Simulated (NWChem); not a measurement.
# HBr (hydrogen bromide) at 6 levels

Wanted: a comparison of 6 runs (HF/3-21G, PBE0/STO-3G, B3LYP/6-31G*, PBE0/def2-SVP, PBE0/6-311G**, B3LYP/cc-pVTZ) of HBr (hydrogen bromide). 

The results are computed with NWChem 7.3.0.

8 further runs of the same task are left out: 8 that didn't finish.

**What is known from experiment.**

Compiled equilibrium bond lengths of gaseous HBr are 0.1414 nm from spectroscopy [12] and 1.4145 Å from microwave spectroscopy [14]; a bond length of 1.41 Å is also tabulated [13]. Rotational constants were obtained from infrared line positions of the gas in an absorption cell, with a grating spectrometer that fully separated the lines of the two bromine isotopes [8]. For H⁷⁹Br, B₀ is 8.3516 ± 0.0001 cm⁻¹ and B₁ is 8.1190 ± 0.0001 cm⁻¹; for H⁸¹Br they are 8.3490 ± 0.0002 and 8.1165 ± 0.0002 cm⁻¹ [8]. The derived equilibrium constant of H⁷⁹Br, Bₑ = 8.4678 ± 0.0001 cm⁻¹ [8], is the one that corresponds to a calculated minimum-energy geometry. A compiled B of 8.46 cm⁻¹ [7] lies close to this equilibrium constant and well above B₀. The same infrared study places the fundamental of H⁷⁹Br at 2558.939 ± 0.001 cm⁻¹, and the first overtone at 5027.378 cm⁻¹ for H⁷⁹Br and 5026.636 cm⁻¹ for H⁸¹Br [8]. It also quotes a third overtone of H⁷⁹Br at 9694.495 cm⁻¹ from earlier photographic work [8]. Anharmonic analysis of the band centres gives a harmonic frequency ωₑ of 2649.855 cm⁻¹ for H⁷⁹Br [8]. Anharmonicity thus lowers the fundamental by about 91 cm⁻¹, and a harmonic calculation belongs beside ωₑ. Of the compiled stretching frequencies, 2558 cm⁻¹ for the vapour [18] matches the fundamental and 2650 cm⁻¹ [12] the harmonic value.

The compiled dissociation energies are 87.5 kcal/mol at 298 K [1], 87 kcal/mol [3] and 362 kJ/mol [2], which agree to within about 4 kJ/mol. A static well depth computed without spin-orbit coupling lies higher than the dissociation energy at absolute zero for two reasons: the zero-point energy of the molecule takes away about 16 kJ/mol, and the spin-orbit stabilisation of the free bromine atom about 15 kJ/mol more. At 298 K, thermal enthalpy restores about 4 kJ/mol. The enthalpy of formation of the gas from the elements is compiled as −36.2 kJ/mol [4, 5] and as −8.66 kcal/mol [6], the same value in different units; at 298 K the reference state of bromine is the liquid, so a calculation that starts from gaseous Br₂ must also include its vaporisation. The permanent dipole moment is compiled as 2.74 × 10⁻³⁰ C m [9], 0.82 D [10] and 0.827 D [11], which agree to about one per cent. Mean polarisability volumes are 3.49 Å³ from molar refraction [16], 3.58 × 10⁻²⁴ cm³ in an older compilation [15] and 3.61 × 10⁻²⁴ cm³ [17]; 1 Å³ equals 10⁻²⁴ cm³, so these values span 0.12 Å³. For the deuterated molecule DBr, the magnitude of the ⁷⁹Br nuclear quadrupole coupling is compiled as 533 MHz [19]. Comparison with a computed electric field gradient also requires the quadrupole moment of the ⁷⁹Br nucleus.

Sources

[1] a printed reference work, on bond dissociation energies of gaseous molecules
[2] a printed reference work, on chemical bonds, bond energies and intermolecular forces
[3] a printed reference work, on electronegativity, bond polarity and oxidation numbers
[4] a printed reference work, on thermochemical and physical properties of inorganic compounds
[5] a printed reference work, on standard thermodynamic data of elements and compounds
[6] a printed reference work, on heats and free energies of formation of compounds
[7] a printed reference work, on rotational energy levels and spectroscopy of linear molecules
[8] "Infrared Spectrum of Hydrobromic Aid" (1960, doi:10.6028/jres.064A.039)
[9] a printed reference work, on preparation and properties of halogens and hydrogen halides
[10] a printed reference work, on bond lengths and dipole moments of small molecules
[11] a printed reference work, on permittivity and dipole moments of gases
[12] a printed reference work, on molecular spectroscopy data for small molecules
[13] a printed reference work, on bond energies and bond lengths of simple molecules
[14] a printed reference work, on bond lengths and angles of gas-phase inorganic molecules
[15] a printed reference work, on heats of formation and intermolecular forces of molecules
[16] a printed reference work, on dipole moments and polarizabilities of small molecules
[17] a printed reference work, on molecular dipole moments, polarizabilities and electron affinities
[18] a printed reference work, on XH stretching frequencies of simple hydrides
[19] a printed reference work, on nuclear quadrupole coupling in diatomic halides

This is context; the session makes no direct comparison.

### Step 1. Starting point

HBr has 2 atoms, charge 0, and is taken as a singlet. As SMILES, `Br`. Geometry: relaxed at PBE0-D4/def2-TZVP.

Bond lengths: Br1–H2 1.420 Å.

### Step 2. Energy and gradient at HF/3-21G (run 1)

test.xyz

```xyz
2
BrH gradient
Br    -0.603220     0.217960    -0.305050
H      0.603220    -0.217960     0.305050
```

run.py

```python
from ase.io import read
from ase.calculators.nwchem import NWChem

atoms = read('test.xyz')

calc = NWChem(
    label='test',
    theory='scf',
    memory='2200 mb',
    basis='3-21G',
    basispar='spherical bse',
    scf={'nopen': '0', 'rhf': None, 'thresh': '1e-08', 'maxiter': '80'},
)
atoms.calc = calc

forces = atoms.get_forces()
print("Total energy (eV):", round(atoms.get_potential_energy(), 6))
print("forces (eV/A):")
for s, f in zip(atoms.symbols, forces):
    print(f"{s:2s} {f[0]:10.5f} {f[1]:10.5f} {f[2]:10.5f}")
print("dipole (e A):", atoms.get_dipole_moment().round(4))
```

On the command line:

```bash
$ export ASE_NWCHEM_COMMAND="nwchem PREFIX.nwi > PREFIX.nwo"
$ python run.py
```

Output:

```text
Total energy (eV): -69677.895101
forces (eV/A):
Br   -0.23294    0.08418   -0.11781
H     0.23294   -0.08418    0.11781
dipole (e A): [ 0.2334 -0.0843  0.118 ]
```

The calculator wrote test.nwi:

```
title "test"

permanent_dir test

scratch_dir test

start test

geometry units angstrom nocenter noautosym noautoz
  Br -6.0321999999999998e-01 2.1795999999999999e-01 -3.0504999999999999e-01
  H  6.0321999999999998e-01 -2.1795999999999999e-01 3.0504999999999999e-01
end

memory 2200 mb

basis spherical bse noprint
   * library 3-21G
end

scf
  nopen 0
  rhf
  thresh 1e-08
  maxiter 80
end

task scf gradient
```

test.nwo, shortened:

```text
[...]
      One-electron energy =  -3596.842394245054
[... 1 line left out ...]
 Nuclear repulsion energy =     13.038750951919
[... 32 lines left out ...]
                       ROHF Final Molecular Orbital Analysis
[... 148 lines left out ...]
       Multipole analysis of the density wrt the origin
[...]
  wavefunction    =   RHF
                         RHF ENERGY GRADIENTS
    atom               coordinates                        gradient
                 x          y          z           x          y          z
   1 Br     -1.139921   0.411885  -0.576461    0.004530  -0.001637   0.002291
   2 H       1.139921  -0.411885   0.576461   -0.004530   0.001637  -0.002291
[...]
```

Run time: 2.8 s. Hardware: 1 thread of Intel Xeon Platinum 8259CL at 2.50GHz (Skylake/Cascade Lake), shared host; peak memory 0.1 GiB.

### Step 3. Energy and gradient at PBE0/STO-3G (run 2)

run.py

```python
from ase import Atoms
from ase.calculators.nwchem import NWChem

system = Atoms(['Br', 'H'], positions=[
    [-0.603220, 0.217960, -0.305050],
    [0.603220, -0.217960, 0.305050],
])

calc = NWChem(
    label='job',
    theory='dft',
    memory='2200 mb',
    basis='STO-3G',
    basispar='spherical bse',
    dft={'xc': 'pbe0', 'mult': '1', 'grid': 'xfine', 'convergence': 'energy 1e-08', 'iterations': '100', 'mulliken': None},
)
system.calc = calc

forces = system.get_forces()
print("Total energy (eV):", round(system.get_potential_energy(), 6))
print("forces (eV/A):")
for s, f in zip(system.symbols, forces):
    print(f"{s:2s} {f[0]:10.5f} {f[1]:10.5f} {f[2]:10.5f}")
print("dipole (e A):", system.get_dipole_moment().round(4))
```

On the command line:

```bash
$ export ASE_NWCHEM_COMMAND="nwchem PREFIX.nwi > PREFIX.nwo"
$ python run.py
```

Output:

```text
Total energy (eV): -69290.100651
forces (eV/A):
Br   -0.35034    0.12660   -0.17715
H     0.35034   -0.12660    0.17715
dipole (e A): [ 0.2278 -0.0823  0.1152]
```

The calculator wrote job.nwi:

```
title "job"

permanent_dir job

scratch_dir job

start job

geometry units angstrom nocenter noautosym noautoz
  Br -6.0321999999999998e-01 2.1795999999999999e-01 -3.0504999999999999e-01
  H  6.0321999999999998e-01 -2.1795999999999999e-01 3.0504999999999999e-01
end

memory 2200 mb

basis spherical bse noprint
   * library STO-3G
end

dft
  xc pbe0
  mult 1
  grid xfine
  convergence energy 1e-08
  iterations 100
  mulliken
end

task dft gradient
```

job.nwo, shortened:

```text
[...]
         Total DFT energy =    -2546.364253134582
[...]
  wavefunction    = closed shell
                         DFT ENERGY GRADIENTS
    atom               coordinates                        gradient
                 x          y          z           x          y          z
   1 Br     -1.139921   0.411885  -0.576461    0.006813  -0.002462   0.003445
   2 H       1.139921  -0.411885   0.576461   -0.006813   0.002462  -0.003445
[...]
```

Run time: 3.3 s. Hardware: 1 thread of Intel Xeon Platinum 8259CL at 2.50GHz (Skylake/Cascade Lake), shared host; peak memory 0.11 GiB.

### Step 4. Energy and forces at B3LYP/6-31G(d) (Cartesian functions) (run 3)

sp.nw

```
START sp
TITLE "BrH"
memory total 2200 mb

GEOMETRY units angstroms noautosym nocenter noautoz
  Br    -0.603220     0.217960    -0.305050
  H      0.603220    -0.217960     0.305050
END

BASIS cartesian
  * library 6-31G*
END

DFT
  xc b3lyp
  grid xfine
  convergence energy 1e-08
  maxiter 100
  mulliken
END

TASK dft gradient
```

On the command line:

```bash
$ nwchem sp.nw > sp.out
```

Output:

```text
[...]
          Wavefunction type:  closed shell.
          No. of atoms     :     2
          No. of electrons :    36
[...]
          Charge           :     0
          Spin multiplicity:     1
[...]
          AO basis - number of functions:    37
[...]
              XC Information
              --------------
                         B3LYP Method XC Potential
                     Hartree-Fock (Exact) Exchange  0.200
                        Slater Exchange Functional  0.800 local
                    Becke 1988 Exchange Functional  0.720 non-local
              Lee-Yang-Parr Correlation Functional  0.810
                  VWN I RPA Correlation Functional  0.190 local
[...]
 d= 0,ls=0.0,diis     1  -2574.4580042970 -2.59D+03  1.61D-02  1.31D+00     1.2
[...]
 d= 0,ls=0.0,diis     8  -2574.4817156275 -2.57D-10  2.02D-06  5.91D-09     6.3
         Total DFT energy =    -2574.481715627545
      One electron energy =    -3607.605603562313
           Coulomb energy =     1111.730068689849
    Exchange-Corr. energy =      -91.644931707000
 Nuclear repulsion energy =       13.038750951919
[...]
      Total Density - Mulliken Population Analysis
     ---------------------------------------------
    Atom       Charge   Shell Charges
 -----------   ------   -------------------------------------------------------
    1 Br  35    35.19   2.00  1.99  6.00  1.93  5.99  1.62  3.82  0.36  1.39  7.02  2.95  0.13
    2 H    1     0.81   0.47  0.34
[...]
  wavefunction    = closed shell
                         DFT ENERGY GRADIENTS
    atom               coordinates                        gradient
                 x          y          z           x          y          z
   1 Br     -1.139921   0.411885  -0.576461    0.006630  -0.002396   0.003353
   2 H       1.139921  -0.411885   0.576461   -0.006630   0.002396  -0.003353
[...]
```

Wall time 7.8 s (1 thread of Intel Xeon Platinum 8259CL at 2.50GHz (Skylake/Cascade Lake), shared host); peak memory 0.11 GiB.

Runs 4 to 5 aren't shown in full; the table further down has their settings and results.

### Step 5. Energy and gradient at B3LYP/cc-pVTZ (run 6)

brh.nw

```
start brh
title "BrH B3LYP"
memory total 2200 mb
charge 0

geometry noautosym nocenter noautoz
  Br      -0.603220       0.217960      -0.305050
  H        0.603220      -0.217960       0.305050
end

basis spherical bse
  * library cc-pVTZ
end

dft
  xc b3lyp
  mult 1
  grid xfine
  convergence energy 1e-08
  maxiter 100
  mulliken
end

task dft gradient
```

On the command line:

```bash
$ nwchem brh.nw > brh.out
```

Output:

```text
[...]
          Wavefunction type:  closed shell.
          No. of atoms     :     2
          No. of electrons :    36
[...]
          Charge           :     0
          Spin multiplicity:     1
[...]
          AO basis - number of functions:    57
[...]
              XC Information
              --------------
                         B3LYP Method XC Potential
                     Hartree-Fock (Exact) Exchange  0.200
                        Slater Exchange Functional  0.800 local
                    Becke 1988 Exchange Functional  0.720 non-local
              Lee-Yang-Parr Correlation Functional  0.810
                  VWN I RPA Correlation Functional  0.190 local
[...]
 d= 0,ls=0.0,diis     1  -2574.8126657769 -2.59D+03  7.65D-03  3.83D-01    20.7
[...]
 d= 0,ls=0.0,diis     8  -2574.8361952992 -6.23D-11  5.82D-07  3.03D-09    90.2
         Total DFT energy =    -2574.836195299190
      One electron energy =    -3608.368281457720
           Coulomb energy =     1112.185835527129
    Exchange-Corr. energy =      -91.692500320518
 Nuclear repulsion energy =       13.038750951919
[...]
      Total Density - Mulliken Population Analysis
     ---------------------------------------------
    Atom       Charge   Shell Charges
 -----------   ------   -------------------------------------------------------
    1 Br  35    35.12   2.00  2.01  1.90  0.46  1.10  0.48  6.00  5.82  1.28  2.72  1.33  9.64  0.37  0.02  0.00
    2 H    1     0.88   0.23  0.48  0.11  0.01  0.05  0.00
[...]
  wavefunction    = closed shell
                         DFT ENERGY GRADIENTS
    atom               coordinates                        gradient
                 x          y          z           x          y          z
   1 Br     -1.139921   0.411885  -0.576461    0.001893  -0.000684   0.000957
   2 H       1.139921  -0.411885   0.576461   -0.001893   0.000684  -0.000957
[...]
```

Run time: 1.9 min. Hardware: 1 thread of Intel Xeon Platinum 8259CL at 2.50GHz (Skylake/Cascade Lake), shared host; peak memory 0.14 GiB.

### Step 6. All runs side by side

```tsv
run	level	iteration cap	module	energy (Eh)	dipole moment (D)	HOMO energy (eV)	LUMO energy (eV)	wall time
1	HF/3-21G	80	scf	-2560.615436	1.32	-11.49	4.21	2.8 s
2	PBE0/STO-3G	100	dft	-2546.364253	1.29	-5.68	5.57	3.3 s
3	B3LYP/6-31G* (Cartesian functions)	100	dft	-2574.481716	1.11	-8.38	-0.15	7.8 s
4	PBE0/def2-SVP	100	dft	-2574.144517	1.08	-8.53	0.16	6.6 s
5	PBE0/6-311G**	100	dft	-2574.419957	1.13	-8.72	-0.24	9.9 s
6	B3LYP/cc-pVTZ	100	dft	-2574.836195	0.92	-8.49	-0.56	1.9 min
```

### Step 7. Outcome

| quantity | value |
| --- | --- |
| run 6: total energy | -2574.83620 Eh |
| run 6: dipole moment | 0.92 D |
| run 6: HOMO energy | -8.49 eV |
| run 6: LUMO energy | -0.56 eV |
| run 6: HOMO–LUMO gap | 7.93 eV |
| run 6: largest force on an atom | 0.115 eV/Å |

The dipole moment (its size) runs from 0.92 D (B3LYP/cc-pVTZ) to 1.32 D (HF/3-21G). The two ends differ in method and basis. The HOMO–LUMO gap runs from 7.93 eV (B3LYP/cc-pVTZ) to 15.70 eV (HF/3-21G). Totals of different functionals can't be ranked against each other. In run 2 the basis is minimal, so the values are rough. All runs together took 2.4 min, the longest 1.9 min.
